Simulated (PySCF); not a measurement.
# One shape, several levels: C4H7N (SMILES CC(C)C#N)

Wanted: a comparison of 4 runs (HF/STO-3G, B3LYP/6-31G*, PBE/def2-SVP, MP2/def2-SVPD) of C4H7N. 

Program for the calculation: PySCF 2.14.0.

**Experimental background.**

In iso-propyl cyanide a nitrile group, C≡N, is attached to a CH carbon that carries two equivalent methyl groups, so that the molecule has a mirror plane, which contains the a and c inertial axes. Its ground-state rotational constants, from Fourier-transform microwave spectra of a jet in neon and millimetre and submillimetre absorption in a gas cell, are A = 7940.877174(31), B = 3968.087775(27) and C = 2901.053223(22) MHz in the S-reduction [1]. Figures in parentheses here are one standard deviation in the last digits. Zero-point averaging separates these constants from equilibrium ones, usually by lowering them, and by far more than the quoted uncertainties.

The polar nitrile group lies close to the a axis, and Stark measurements in the jet give |μₐ| = 4.0219(50) D, limited mainly by the field calibration and in essential agreement with an earlier determination [1]. The c-component, 0.619(27) D, is less well determined because the a-component dominates all the Stark shifts; it disagrees with an earlier value of 1.4 D [1]. The two components combine to a total of 4.069(28) D [1], the b-component being zero by symmetry.

The field gradient at the nitrogen appears in the ¹⁴N quadrupole coupling constants, χₐₐ = −3.93838(23) and χ_bb = 2.11117(30) MHz, with χ_cc = 1.82721(24) MHz following from the zero trace; all refer to the inertial axes [1].

For removal of an electron, a reference work gives a first ionisation energy of 11.3 eV [2], a compiled value that is not a fine test.

Sources

[1] "Rotational spectroscopy, dipole moment and $^{14}$N nuclear hyperfine structure of $iso$-propyl cyanide" (2011, arXiv:1102.5675)
[2] a printed reference work, on ionisation energies and formation enthalpies of molecules

The runs below aren't set against these values.

## Step 1: Starting point

The species is C4H7N (12 atoms), meant as a singlet with charge 0. As SMILES, `CC(C)C#N`. The shape is that of a PBE0-D4/def2-TZVP optimisation.

Bond lengths: C1–C2 1.528 Å, C2–C3 1.528 Å, C2–C4 1.460 Å, C4–N5 1.150 Å, C1–H6 1.091 Å, C1–H7 1.092 Å, C1–H8 1.092 Å, C2–H9 1.096 Å, C3–H10 1.091 Å, C3–H11 1.092 Å, C3–H12 1.092 Å. Some angles: C1–C2–C3 112.2°, C1–C2–C4 110.3°, C3–C2–C4 110.3°, C2–C4–N5 179.2°, C1–C2–H9 108.7°, C3–C2–H9 108.7°, C4–C2–H9 106.3°, C2–C1–H6 111.4°, C2–C1–H7 110.6°, C2–C1–H8 109.6°.

## Step 2: Energy and forces at HF/STO-3G (run 1)

The input, calc.py:

```python
from pyscf import gto

molecule = gto.Mole()
molecule.atom = '''
C   -1.266550  -0.393560   0.277510
C    0.045760   0.387360   0.235260
C    1.251110  -0.520360  -0.003190
C   -0.015850   1.428360  -0.787160
N   -0.066070   2.237360  -1.602820
H   -2.115730   0.265430   0.461890
H   -1.435360  -0.912620  -0.667970
H   -1.224440  -1.137380   1.075430
H    0.178560   0.904570   1.192390
H    2.181120   0.049080  -0.017330
H    1.155640  -1.043240  -0.956770
H    1.311810  -1.265000   0.792760
'''
molecule.max_memory = 1860
molecule.verbose = 4
molecule.basis = 'sto-3g'
molecule.build()

mf = molecule.RHF()
mf.conv_tol = 1e-10
mf.kernel()
if not mf.converged:
    mf = mf.newton().run(mf.mo_coeff, mf.mo_occ)

etot = mf.e_tot
print('E = %.10f Eh' % etot)
grad = mf.nuc_grad_method().kernel()
mf.analyze()
```

On the command line:

```
$ OMP_NUM_THREADS=1 python calc.py
```

The log of the run:

```text
PySCF version 2.14.0

[... 79 lines left out ...]
Nuclear Repulsion Energy =             159.787494753890599
[... 3 lines left out ...]
DFT Exchange-Correlation Energy =      -29.890281288649732
[... 5 lines left out ...]
MO #4   energy= -11.0648301776806  occ= 2
[... 3 lines left out ...]
MO #8   energy= -0.921411016016007 occ= 2
[... 3 lines left out ...]
MO #12  energy= -0.564973141791872 occ= 2
[... 3 lines left out ...]
MO #16  energy= -0.485951869587309 occ= 2
[... 3 lines left out ...]
MO #20  energy= 0.366685395481695  occ= 0
[... 3 lines left out ...]
MO #24  energy= 0.651707810127205  occ= 0
[... 3 lines left out ...]
MO #28  energy= 0.737777176815474  occ= 0
[... 3 lines left out ...]
MO #32  energy= 1.36361561217907   occ= 0
[... 8 lines left out ...]
pop of  1 C 2s            1.00953
pop of  1 C 2px           1.00595
pop of  1 C 2py           0.97398
pop of  1 C 2pz           0.99074
pop of  2 C 1s            1.99978
pop of  2 C 2s            1.01807
pop of  2 C 2px           1.00329
pop of  2 C 2py           1.02249
pop of  2 C 2pz           1.05020
pop of  3 C 1s            1.99993
pop of  3 C 2s            1.04756
pop of  3 C 2px           0.96366
pop of  3 C 2py           0.98742
pop of  3 C 2pz           0.98706
pop of  4 N 1s            1.99990
pop of  4 N 2s            1.62604
pop of  4 N 2px           1.05398
pop of  4 N 2py           1.23372
pop of  4 N 2pz           1.23210
pop of  5 H 1s            0.95722
pop of  6 H 1s            0.95898
pop of  7 H 1s            0.95982
pop of  8 H 1s            0.94893
pop of  9 H 1s            0.95722
pop of  10 H 1s           0.95898
pop of  11 H 1s           0.95982
 ** Mulliken atomic charges  **
charge of    0C =     -0.09383
charge of    1C =      0.02002
charge of    2C =     -0.09384
charge of    3C =      0.01437
charge of    4N =     -0.14574
charge of    5H =      0.04278
charge of    6H =      0.04102
charge of    7H =      0.04018
charge of    8H =      0.05107
charge of    9H =      0.04278
charge of   10H =      0.04102
charge of   11H =      0.04018
Dipole moment(X, Y, Z, Debye):  0.12550, -2.33876,  2.18139
```

Wall time 2 s (1 thread of Arm Neoverse V1, shared host); peak memory 0.12 GiB.

## Step 3: Energy and forces at B3LYP/6-31G(d) (Cartesian functions) (run 2)

The input, job.py:

```python
# CC(C)C#N
import pyscf.grad
from pyscf import gto, dft

mol = gto.M(
    atom='''
C     -1.266550    -0.393560     0.277510
C      0.045760     0.387360     0.235260
C      1.251110    -0.520360    -0.003190
C     -0.015850     1.428360    -0.787160
N     -0.066070     2.237360    -1.602820
H     -2.115730     0.265430     0.461890
H     -1.435360    -0.912620    -0.667970
H     -1.224440    -1.137380     1.075430
H      0.178560     0.904570     1.192390
H      2.181120     0.049080    -0.017330
H      1.155640    -1.043240    -0.956770
H      1.311810    -1.265000     0.792760
''',
    spin=0,
    basis='6-31g*',
    max_memory=1860,
    verbose=4,
    cart=True,
)

ks = dft.RKS(mol)
ks.xc = 'b3lyp'
ks.grids.level = 5
ks.conv_tol = 1e-10
ks.kernel()
if not ks.converged:
    ks = ks.newton().run(ks.mo_coeff, ks.mo_occ)

e_final = ks.e_tot
print('E = %.10f Eh' % e_final)
grad = ks.Gradients().kernel()
ks.analyze()
```

On the command line:

```
$ OMP_NUM_THREADS=1 python job.py
```

The log of the run:

```text
PySCF version 2.14.0

[... 102 lines left out ...]
Two-electron Coulomb Energy =          259.668334583970250
[... 10 lines left out ...]
MO #8   energy= -0.710917465737896 occ= 2
[... 8 lines left out ...]
MO #17  energy= -0.348767544779683 occ= 2
[... 8 lines left out ...]
MO #26  energy= 0.154227195025401  occ= 0
[... 8 lines left out ...]
MO #35  energy= 0.527205661312281  occ= 0
[... 8 lines left out ...]
MO #44  energy= 0.767304347042409  occ= 0
[... 8 lines left out ...]
MO #53  energy= 0.953205763862845  occ= 0
[... 8 lines left out ...]
MO #62  energy= 1.5680846390119    occ= 0
[... 8 lines left out ...]
MO #71  energy= 2.02159226885709   occ= 0
[... 8 lines left out ...]
MO #80  energy= 2.58903829724958   occ= 0
[... 8 lines left out ...]
MO #89  energy= 4.71701037975614   occ= 0
[... 65 lines left out ...]
pop of  4  N 2px          1.07616
pop of  4  N 2py          1.27185
pop of  4  N 2pz          1.27344
pop of  4  N 3px          0.00032
pop of  4  N 3py          0.00184
pop of  4  N 3pz          0.00190
pop of  4  N 3dxx         0.00252
pop of  4  N 3dxy         0.00137
pop of  4  N 3dxz         0.00139
pop of  4  N 3dyy         0.00143
pop of  4  N 3dyz         0.00649
pop of  4  N 3dzz         0.00143
pop of  5  H 1s           0.88043
pop of  5  H 2s           0.00773
pop of  6  H 1s           0.88415
pop of  6  H 2s           0.00765
pop of  7  H 1s           0.88695
pop of  7  H 2s           0.00728
pop of  8  H 1s           0.86787
pop of  8  H 2s           0.00833
pop of  9  H 1s           0.88043
pop of  9  H 2s           0.00774
pop of  10  H 1s          0.88415
pop of  10  H 2s          0.00765
pop of  11  H 1s          0.88695
pop of  11  H 2s          0.00729
 ** Mulliken atomic charges  **
charge of    0C =     -0.28999
charge of    1C =     -0.05809
charge of    2C =     -0.28998
charge of    3C =      0.08403
charge of    4N =     -0.22139
charge of    5H =      0.11184
charge of    6H =      0.10821
charge of    7H =      0.10576
charge of    8H =      0.12381
charge of    9H =      0.11183
charge of   10H =      0.10821
charge of   11H =      0.10576
Dipole moment(X, Y, Z, Debye):  0.15142, -2.86802,  2.65281
```

Run time: 41 s. Hardware: 1 thread of Arm Neoverse V1, shared host; peak memory 0.91 GiB.

Run 3 isn't shown in full; the table further down has it.

## Step 4: Energy and forces at MP2/def2-SVPD (run 4)

The input, geometry.xyz:

```xyz
12

C     -1.266550    -0.393560     0.277510
C      0.045760     0.387360     0.235260
C      1.251110    -0.520360    -0.003190
C     -0.015850     1.428360    -0.787160
N     -0.066070     2.237360    -1.602820
H     -2.115730     0.265430     0.461890
H     -1.435360    -0.912620    -0.667970
H     -1.224440    -1.137380     1.075430
H      0.178560     0.904570     1.192390
H      2.181120     0.049080    -0.017330
H      1.155640    -1.043240    -0.956770
H      1.311810    -1.265000     0.792760
```

The input, calc.py:

```python
import pyscf.grad
from pyscf import gto, mp

mol = gto.M(
    atom='geometry.xyz',
    charge=0,
    max_memory=1860,
    verbose=4,
    spin=0,
    basis='def2-svpd',
)

mf = mol.RHF()
mf.conv_tol = 1e-10
mf.kernel()
if not mf.converged:
    mf = mf.newton().run(mf.mo_coeff, mf.mo_occ)

pt = mp.MP2(mf, frozen=5).run()
e_tot = pt.e_tot
print('Final energy', e_tot)
grad = pt.Gradients().kernel()
dip = mf.dip_moment()
pop, q = mf.mulliken_pop()
```

On the command line:

```
$ OMP_NUM_THREADS=1 python calc.py
```

The log of the run:

```text
PySCF version 2.14.0

[... 70 lines left out ...]
converged SCF energy = -209.847126533592
[... 8 lines left out ...]
Final energy -210.58625515109546
[... 8 lines left out ...]
Dipole moment(X, Y, Z, Debye):  0.17001, -3.18334,  2.96195
[... 130 lines left out ...]
pop of  8 H 3px           0.02910
pop of  8 H 3py           0.02521
pop of  8 H 3pz           0.03457
pop of  9 H 1s            0.76472
pop of  9 H 2s            0.12018
pop of  9 H 2px           0.01409
pop of  9 H 2py           0.00723
pop of  9 H 2pz           0.00386
pop of  9 H 3px           0.02874
pop of  9 H 3py           0.02900
pop of  9 H 3pz          -0.00998
pop of  10 H 1s           0.76424
pop of  10 H 2s           0.07116
pop of  10 H 2px          0.00339
pop of  10 H 2py          0.00689
pop of  10 H 2pz          0.01484
pop of  10 H 3px          0.00634
pop of  10 H 3py          0.00367
pop of  10 H 3pz          0.03803
pop of  11 H 1s           0.76576
pop of  11 H 2s           0.08185
pop of  11 H 2px          0.00349
pop of  11 H 2py          0.01030
pop of  11 H 2pz          0.01120
pop of  11 H 3px         -0.00227
pop of  11 H 3py          0.00941
pop of  11 H 3pz          0.02500
 ** Mulliken atomic charges  **
charge of    0C =      0.38119
charge of    1C =     -1.35168
charge of    2C =      0.38119
charge of    3C =      0.35753
charge of    4N =     -0.27404
charge of    5H =      0.04213
charge of    6H =      0.09147
charge of    7H =      0.09525
charge of    8H =      0.04812
charge of    9H =      0.04215
charge of   10H =      0.09143
charge of   11H =      0.09527
```

Wall time 70 s (1 thread of Arm Neoverse V1, shared host); peak memory 1.8 GiB.

## Step 5: Overview of the runs

| run | level | Cartesian functions | integration grid | energy (Eh) | dipole moment (D) of the reference | HOMO energy (eV) | LUMO energy (eV) | wall time |
| --- | --- | --- | --- | --- | --- | --- | --- | --- |
| 1 | HF/STO-3G | no | – | -207.430542 | 3.20 | -10.80 | 9.98 | 2 s |
| 2 | B3LYP/6-31G* (Cartesian functions) | yes | 5 | -211.382434 | 3.91 | -8.70 | 1.06 | 41 s |
| 3 | PBE/def2-SVP | no | 5 | -210.937972 | 3.78 | -7.74 | -0.03 | 47 s |
| 4 | MP2/def2-SVPD | no | – | -210.586255 | 4.35 | -12.44 | 2.41 | 70 s |

## Step 6: Outcome

```
                                          quantity          value
                               run 4: total energy  -210.58626 Eh
       run 4: dipole moment (Hartree–Fock density)         4.35 D
        run 4: HOMO energy (Hartree–Fock orbitals)      -12.44 eV
        run 4: LUMO energy (Hartree–Fock orbitals)        2.41 eV
      run 4: HOMO–LUMO gap (Hartree–Fock orbitals)       14.85 eV
run 4: correlation energy (5 core orbitals frozen)     -739.1 mEh
                   run 4: largest force on an atom     3.462 eV/Å
```

**Reading.** Over runs 1, 2, 3 the dipole moment (its size) runs from 3.20 D (HF/STO-3G) to 3.91 D (B3LYP/6-31G*). The two ends differ in method and basis. Over runs 1, 2, 3 the HOMO–LUMO gap runs from 7.71 eV (PBE/def2-SVP) to 20.78 eV (HF/STO-3G). Totals of different functionals can't be ranked against each other. In run 1 the basis is minimal, so the values are rough. All runs together took 2.7 min, the longest 70 s.
